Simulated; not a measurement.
# RbBr: response to strain, displacements and fields, part 2 of 2

The task, for RbBr: relax the cell, relax to small forces and stress, get the zone-centre modes and get the elastic tensor.

DFT LDA, scalar-relativistic, plane waves, PAW. Earlier steps stand in the parts before.

## 5. Linear response at Γ

The COD entry's cell or inner coordinates are ideal or old and differ from later refinements, so a difference from it is no clean test against experiment.

Input file input.yaml:

```yaml
crystal:
  lattice:
    - [0.0, 3.3342119151, 3.3342119151]
    - [3.3342119151, 0.0, 3.3342119151]
    - [3.3342119151, 3.3342119151, 0.0]
  atoms:
    - { symbol: Rb, position: [0.0, 0.0, 0.0] }
    - { symbol: Br, position: [0.5, 0.5, 0.5] }
basis:
  ecutwfc: 420
kpoints:
  mp_grid: { grid: [6, 6, 6] }
hamiltonian:
  xc: lda
scf:
  occupations: { method: fixed }
output:
  eigenvalues: true
phonons:
  method: dfpt
  dielectric: true
  rigid_motions: translations
  eigenvectors: true
```

Run with:

```bash
$ dft run input.yaml --threads 2 --pin off --max-ram 5120MiB --backend cpu --events-out ev --progress --plain --runs-dir out
```

What it wrote:

```text
Warning: RAYON_NUM_THREADS=2 ignored (pool sized by the plan → 2); use --threads N
Engine: dft, aarch64-unknown-linux-gnu
Pseudopotentials: kind: paw
Pseudopotential: Rb, paw, valence charge 9, recommended cutoff 420 eV (normal), Rb.paw
Pseudopotential: Br, paw, valence charge 7, recommended cutoff 420 eV (normal), Br.paw
Functional definition: SPW92
  exchange = slater_x
  correlation = pw_c
Crystal: 2 atoms, lattice volume = 74.133 Å³
Basis set: ecut = 420 eV, 1459 PW (Γ), exchange–correlation on 64×64×64 points (8 copies of the dense FFT grid, shifted against one another)
Bands: 12, of which v1, the nominal top of the filled ones, is band 8 counted from 1 (7 counted from 0)
Symmetry: 48 space group operations
k-points: 30 of 216 (irreducible under 8 space group operations, time reversal used)
Non-local potential: Rb, projectors of the file, l = 0: 3, l = 1: 2, l = 2: 2
Non-local potential: Br, projectors of the file, l = 0: 2, l = 1: 2, l = 2: 2
PAW form: soft (Blöchl's): semilocal exchange-correlation on the pseudo side does not see the compensation charge
PAW frozen core: Rb, regenerated for the run's functional, and the local potential with it (the file was generated under x = pbe(κ = 0.804, μ = 0.2195149727645171), c = pbe(β = 0.06672455060314922))
PAW frozen core: Br, regenerated for the run's functional, and the local potential with it (the file was generated under x = pbe(κ = 0.804, μ = 0.2195149727645171), c = pbe(β = 0.06672455060314922))
PAW one-centre angular grid: Rb, 110 points (default); XC on 64 Gauss nodes
PAW one-centre angular grid: Br, 110 points (default); XC on 64 Gauss nodes
Initial density: superposition of atomic densities (neutral atoms: chi_scale 0, normalization atom), corrected by the library's trained network
Initial wavefunctions: pseudopotential atomic-orbital guess
Functional: x = slater, c = lda
SCF iter   1: F=—  HF=-5868.128494 eV  |F-HF|=—  |Δ(HF+E_count)|=         —  Δρ=4.14e-3  dr2=8.50e-3  ethr=1.77e-3  ⟨swp⟩=6.0  Hψ=2095  notcnv=0  defer=53
preconditioner: auto → none  [insulator: Δε(μ)=4.114 eV  Ē_g=13.220 eV  n_scr=14 (ndim 8)  ℏωp=16.1 eV  f_vac=0.051  ε∞_Penn≈2.5]
SCF iter   2: F=—  HF=-5868.127096 eV  |F-HF|=—  |Δ(HF+E_count)|=   1.40e-3  Δρ=2.03e-3  dr2=1.51e-3  ethr=5.31e-5  ⟨swp⟩=2.2  Hψ=730  notcnv=0  defer=59
SCF iter   3: F=—  HF=-5868.126885 eV  |F-HF|=—  |Δ(HF+E_count)|=   2.11e-4  Δρ=3.94e-4  dr2=1.86e-4  ethr=9.45e-6  ⟨swp⟩=2.8  Hψ=606  notcnv=0  defer=58
SCF iter   4: F=—  HF=-5868.126831 eV  |F-HF|=—  |Δ(HF+E_count)|=   5.40e-5  Δρ=3.33e-5  dr2=2.93e-7  ethr=1.16e-6  ⟨swp⟩=2.0  Hψ=471  notcnv=0  defer=51
SCF iter   5: F=—  HF=-5868.126832 eV  |F-HF|=—  |Δ(HF+E_count)|=   8.60e-7  Δρ=8.66e-6  dr2=1.72e-8  ethr=1.83e-9  ⟨swp⟩=2.1  Hψ=613  notcnv=0  defer=35
SCF iter   6: F=—  HF=-5868.126832 eV  |F-HF|=—  |Δ(HF+E_count)|=  4.73e-11  Δρ=8.23e-7  dr2=4.81e-10  ethr=1.07e-10  ⟨swp⟩=2.0  Hψ=570  notcnv=0  defer=35
SCF iter   7: F=-5868.126832 eV  HF=-5868.126832 eV  |F-HF|=9.09e-13  |Δ(HF+E_count)|=  1.64e-10  Δρ=1.20e-7  dr2=7.66e-12  ethr=1.00e-12  ⟨swp⟩=10.0  Hψ=2605  notcnv=0
SCF 1 converged in 7 iterations: F = -5868.126832 eV  dr2 = 7.66e-12
NSCF: frozen V_eff on 2 k-points
DFPT response loops at Γ: preconditioner auto → none (the input reference at scf.mixing.eps_inf says where Resta's filter doesn't serve); β = 0.50; Broyden in place of MSR1
── the response to a field inside a basis, on 6×6×6 k-points: an SCF that follows is theirs, and a resumed run solves both again ──
Bands: 9, of which v1, the nominal top of the filled ones, is band 8 counted from 1 (7 counted from 0)
k-points: 28 of 216 (irreducible under 12 space group operations)
Initial density: handed on by an earlier stage of this run
Initial wavefunctions: pseudopotential atomic-orbital guess (no wavefunctions were taken with the density)
Eigensolver: Dense (28 Hₖ)
SCF iter   1: F=—  HF=-5868.126195 eV  |F-HF|=—  |Δ(HF+E_count)|=         —  Δρ=3.66e-5  dr2=1.45e-7  ethr=1.00e-1
preconditioner: auto → none  [insulator: Δε(μ)=4.392 eV  Ē_g=11.670 eV  n_scr=14 (ndim 8)  ℏωp=16.1 eV  f_vac=0.044  ε∞_Penn≈2.9]
SCF iter   2: F=-5868.126195 eV  HF=-5868.126195 eV  |F-HF|=8.18e-8  |Δ(HF+E_count)|=   2.36e-7  Δρ=1.82e-5  dr2=3.46e-8  ethr=9.06e-10
SCF 1 converged in 2 iterations: F = -5868.126195 eV  dr2 = 3.46e-8
DFPT response loops at Γ: mixed as the last ones told, above
SCF converged after 7 iterations
Free energy (F): -5868.126832 eV
Harris-Foulkes:  -5868.126832 eV  (|F-HF|=9.09e-13)
Internal energy: -5868.126832 eV  (E = F + TS)
E sigma→0 (E₀):  -5868.126832 eV
Fermi energy:    1.515958 eV
--- Per-component energies (eV) ---
  E_band       = -101.615442
  E_kinetic    = 328.482231
  E_local      = -773.063978  (includes V_loc(G=0)·N_el)
  E_nonlocal   = 249.282806
  E_hartree    = 194.218426
  E_xc         = -391.486023
  E_vxc        = -242.763123  (∫ρ·V_xc dr)
  E_paw        = -4684.260768  (= ΣΔE_a)
  E_vpaw       = -51.990197  (= ΣTr[D̂ρ^β])
  E_aug_tail   = -0.000002  (compensation charges beyond the density's cutoff)
  E_ewald      = -791.777295
  E_core_change = 0.477770  (= ΣΔE_core)
  E_smearing   = -0.000000  (= −TS)
  E_closure    = 0.000000  (closes the sum)
  Σ components = -5868.126832   (vs F -5868.126832, Δ=0.00e0)
--- Band table (eV; the first three rows and the last of 30) ---
  k-point 0: bands = ["-22.6777", "-10.8264", "-6.7589", "-6.7589", "-6.7589", "1.5160", "1.5160", "1.5160", "5.6731", "8.5632", "8.5632", "8.5632"]
  k-point 1: bands = ["-22.6738", "-10.8428", "-6.7613", "-6.7613", "-6.7419", "1.1317", "1.3925", "1.3925", "6.3989", "8.4148", "8.9220", "8.9220"]
  k-point 2: bands = ["-22.6660", "-10.8753", "-6.7659", "-6.7659", "-6.7082", "0.5462", "1.1652", "1.1652", "7.6827", "8.6825", "9.9245", "9.9245"]
  k-point 29: bands = ["-22.6577", "-10.7896", "-6.9898", "-6.9070", "-6.7649", "1.0092", "1.0608", "1.2270", "7.5091", "9.3850", "9.4276", "10.5644"]
--- Phonons (Γ-DFPT): 2 representative perturbations + reference, on 30 of 216 k-points (Σ response iterations 6) ---
  k mesh reduced under 8 symmetry operations, with k and −k counted as one. Each operation leaves every solved perturbation unchanged. A smaller set is not considered because the run solves the response to a homogeneous field
  ASR residual: 3.282e-4 → 0.000e0 eV/Å²; symmetrization residual: 3.648e-6 eV/Å²
  ASR residual per site (eV/Å²): 1.58e-5 3.28e-4
  Γ frequencies (cm⁻¹): 0.00 0.00 0.00 99.25 99.25 99.25
  ε∞ (high-frequency dielectric tensor):
        2.729607     0.000000     0.000000
        0.000000     2.729607    -0.000000
        0.000000    -0.000000     2.729607
  ε⁰ (static dielectric tensor: ions relaxed, cell fixed):
        4.854581     0.000000     0.000000
        0.000000     4.854581     0.000000
        0.000000     0.000000     4.854581
  ε⁰ − ε∞ (ionic part):
        2.124974     0.000000     0.000000
        0.000000     2.124974     0.000000
        0.000000     0.000000     2.124974
  softest optical mode at Γ: 99.25 cm⁻¹; the repairs (sum rule, projections) moved no ω² at Γ by more than (1.09 cm⁻¹)²
  Born effective charges Z* (e; rows j = field, columns β = displacement):
    site 0:
         1.14118   -0.00000    0.00000
         0.00000    1.14118    0.00000
         0.00000    0.00000    1.14118
    site 1:
        -1.14118    0.00000   -0.00000
        -0.00000   -1.14118   -0.00000
        -0.00000   -0.00000   -1.14118
  Z* charge neutrality: 1.011e-3 e pre-enforcement
  solved inside a basis spanned on kpoints, on 6×6×6 k-points, its susceptibility summed on 10×10×10: ε∞ is read to err by 5.6e-3, Z* by 1.0e-2 e (field_mesh: kpoints solves on kpoints); Z* is corrected for what the basis lacks
  optical modes at Γ without the LO–TO term, one row a degenerate level:
      ω (cm⁻¹)  modes    IR ((D/Å)²/amu)
         99.25      3             2.1826
  optical modes at Γ + LO–TO along q̂ = [1.0000, 0.0000, 0.0000]:
      ω (cm⁻¹)  modes    IR ((D/Å)²/amu)
         99.25      2             1.4551
        132.36      1             0.7275
  optical modes at Γ + LO–TO along q̂ = [0.0000, 1.0000, 0.0000]:
      ω (cm⁻¹)  modes    IR ((D/Å)²/amu)
         99.25      2             1.4551
        132.36      1             0.7275
  optical modes at Γ + LO–TO along q̂ = [0.0000, 0.0000, 1.0000]:
      ω (cm⁻¹)  modes    IR ((D/Å)²/amu)
         99.25      2             1.4551
        132.36      1             0.7275
```

It took 12 s on 2 threads of Arm Neoverse V2, shared host; peak memory 0.43 GiB.

Optical levels at the zone centre, without the three acoustic modes and without the macroscopic field of LO modes (i: imaginary):

```csv
cm⁻¹,modes,IR intensity ((D/Å)²/amu)
99,3,2.18
```

Displacements in the lowest optical mode (99 cm⁻¹), eigenvector over the root of the mass, scaled so that the longest move is 1. It is one member of a degenerate level, so its direction within the level is arbitrary.

```csv
atom,x,y,z
Rb1,0.00,-0.19,-0.92
Br2,0.00,0.20,0.98
```

Diagonal Born charges in e, distinct sites:

```csv
atom,Z*xx,Z*yy,Z*zz,mean
Rb1,1.14,1.14,1.14,1.14
Br2,-1.14,-1.14,-1.14,-1.14
```

Each polar mode adds Δε = (4.92064×10⁷/V)·S/ν² along x (S its oscillator strength in e²/amu, ν in cm⁻¹, V = 74.13 Å³):

```csv
ν (cm⁻¹),S_xx,Δε
99.2,0.0315,2.13
```

The sum is 2.13; with ε∞,xx = 2.73 that makes 4.85, and the run's static tensor has 4.85.

For a wave vector along x the longitudinal modes lie at 132 cm⁻¹. The Lyddane–Sachs–Teller product Π(ν_LO/ν_TO)² = 1.78 matches ε0/ε∞ = 1.78.

## 6. Elastic constants, atoms relaxed

input.yaml: that of step 5 with these lines changed.

```diff
@@ -17,7 +17,7 @@
 output:
+  forces: true
+  stress: true
   eigenvalues: true
-phonons:
-  method: dfpt
-  dielectric: true
-  rigid_motions: translations
-  eigenvectors: true
+elastic:
+  mode: relaxed_ion
+  stencil: two_point
```

Run with:

```bash
$ dft run input.yaml --threads 2 --pin off --max-ram 5120MiB --backend cpu --events-out ev --progress --plain --runs-dir out
```

What it wrote (excerpt; [...] marks lines left out):

```text
Warning: RAYON_NUM_THREADS=2 ignored (pool sized by the plan → 2); use --threads N
[...]
[... 4 set-up lines as earlier in the session ...]
[...]
Crystal: 2 atoms, lattice volume = 74.133 Å³
Basis set: ecut = 420 eV, 1459 PW (Γ)
Bands: 12, of which v1, the nominal top of the filled ones, is band 8 counted from 1 (7 counted from 0)
[... 2 set-up lines as earlier in the session ...]
k-points: 16 of 216
[...]
SCF iter   1: F=—  HF=-5868.128503 eV  |F-HF|=—  |Δ(HF+E_count)|=         —  Δρ=4.14e-3  dr2=8.50e-3  ethr=1.77e-3  ⟨swp⟩=6.1  Hψ=1112  notcnv=0  defer=28
[...]
  moduli (Voigt/Reuss/Hill, GPa): K = 18.37/18.37/18.37   G = 10.58/5.70/8.14   E = 21.28   ν = 0.307
  mechanically stable: yes (min eigenvalue of sym C = 3.84 GPa)
  strain η (Voigt 11):  stress-route row diagonal C_11 = 45.96 GPa, energy-path curvature d²(F+E_count+ΔE)/dδ²/Ω₀ = 45.97 GPa
         δ    σ_11 (GPa)             F (eV)   n_scf  n_hpsi   n_pw
    -2.000e-3      -0.0868       -5868.1267997       7    7029   1462   relax 0 steps, max|allowed force component| 1.73e-31 eV/Å
     2.000e-3       0.0971       -5868.1267861       5    5702   1464   relax 0 steps, max|allowed force component| 8.87e-31 eV/Å
  strain η (Voigt 23):  stress-route row diagonal C_44 = 3.84 GPa, energy-path curvature d²(F+E_count+ΔE)/dδ²/Ω₀ = 3.84 GPa
         δ    σ_23 (GPa)             F (eV)   n_scf  n_hpsi   n_pw
    -2.000e-3      -0.0077       -5868.1268320       6   10323   1464   relax 0 steps, max|allowed force component| 3.35e-30 eV/Å
     2.000e-3       0.0077       -5868.1268320       4    7830   1464   relax 0 steps, max|allowed force component| 1.58e-30 eV/Å
```

Run time: 5 s. Hardware: 2 threads of Arm Neoverse V2, shared host; peak memory 0.34 GiB.

What follows for a polycrystal (Hill averages; density 3.704 g/cm³):

| quantity | value |
| --- | --- |
| bulk modulus B | 18.4 GPa |
| shear modulus G | 8.1 GPa |
| B/G | 2.26 |
| universal anisotropy index | 4.29 |
| sound speeds v_l, v_t | 2809, 1482 m/s |
| Debye temperature Θ | 148 K |

Young's modulus by Cartesian direction:

```csv
direction,E (GPa)
"(1, 0, 0)",45
"(0, 1, 0)",45
"(0, 0, 1)",45
"(1, 1, 0)",13
"(1, 0, 1)",13
"(0, 1, 1)",13
"(1, 1, 1)",11
```

## 7. Outcome

What follows sums up all 2 parts. Changes of volume or cell count from the first structure of part 1.

| quantity | value |
| --- | --- |
| relaxed cell (conventional) | a = 6.668 Å, b = 6.668 Å, c = 6.668 Å, α = 90.00°, β = 90.00°, γ = 90.00° |
| space group (0.01 Å) | Fm-3m (No. 225) |
| volume | 37.07 Å³/atom |
| formation energy (elements from runs with the same settings, not shown) | -1.76 eV/atom |
| optical modes at Γ (without the LO field) | 99 cm⁻¹ |
| ε∞, principal values | 2.73 |
| ε0 with the ions free | 4.9 |
| mean Born charges | Rb +1.14, Br -1.14 e |
| LO modes for q along x | 132 cm⁻¹ |
| C11, C12, C44 (relaxed-ion) | 46, 5, 4 GPa |
| B, G, E (Hill) (relaxed-ion) | 18, 8, 21 GPa |
| Poisson ratio (relaxed-ion) | 0.31 |
| Debye temperature | 148 K |

What this shows: Relaxation lowered the volume by 7.9 %. LDA usually gives cells that are too small. Against the measured lattice constant a of RbBr, 6.889 Å (a printed reference work, textbook), the calculated 6.668 Å is off by -3.2 %. That is the cell relaxed with LDA, without thermal expansion or zero-point motion. No zone-centre mode is imaginary. That tests stability at Γ alone. The tensor is positive definite (least eigenvalue 4 GPa), so the crystal resists every homogeneous strain. By Pugh's rule of thumb B/G = 2.26 (over 1.75) points to a ductile solid (a rule drawn from metals; insulators like this are brittle in practice); Young's modulus ranges from about 11 to 45 GPa with direction.
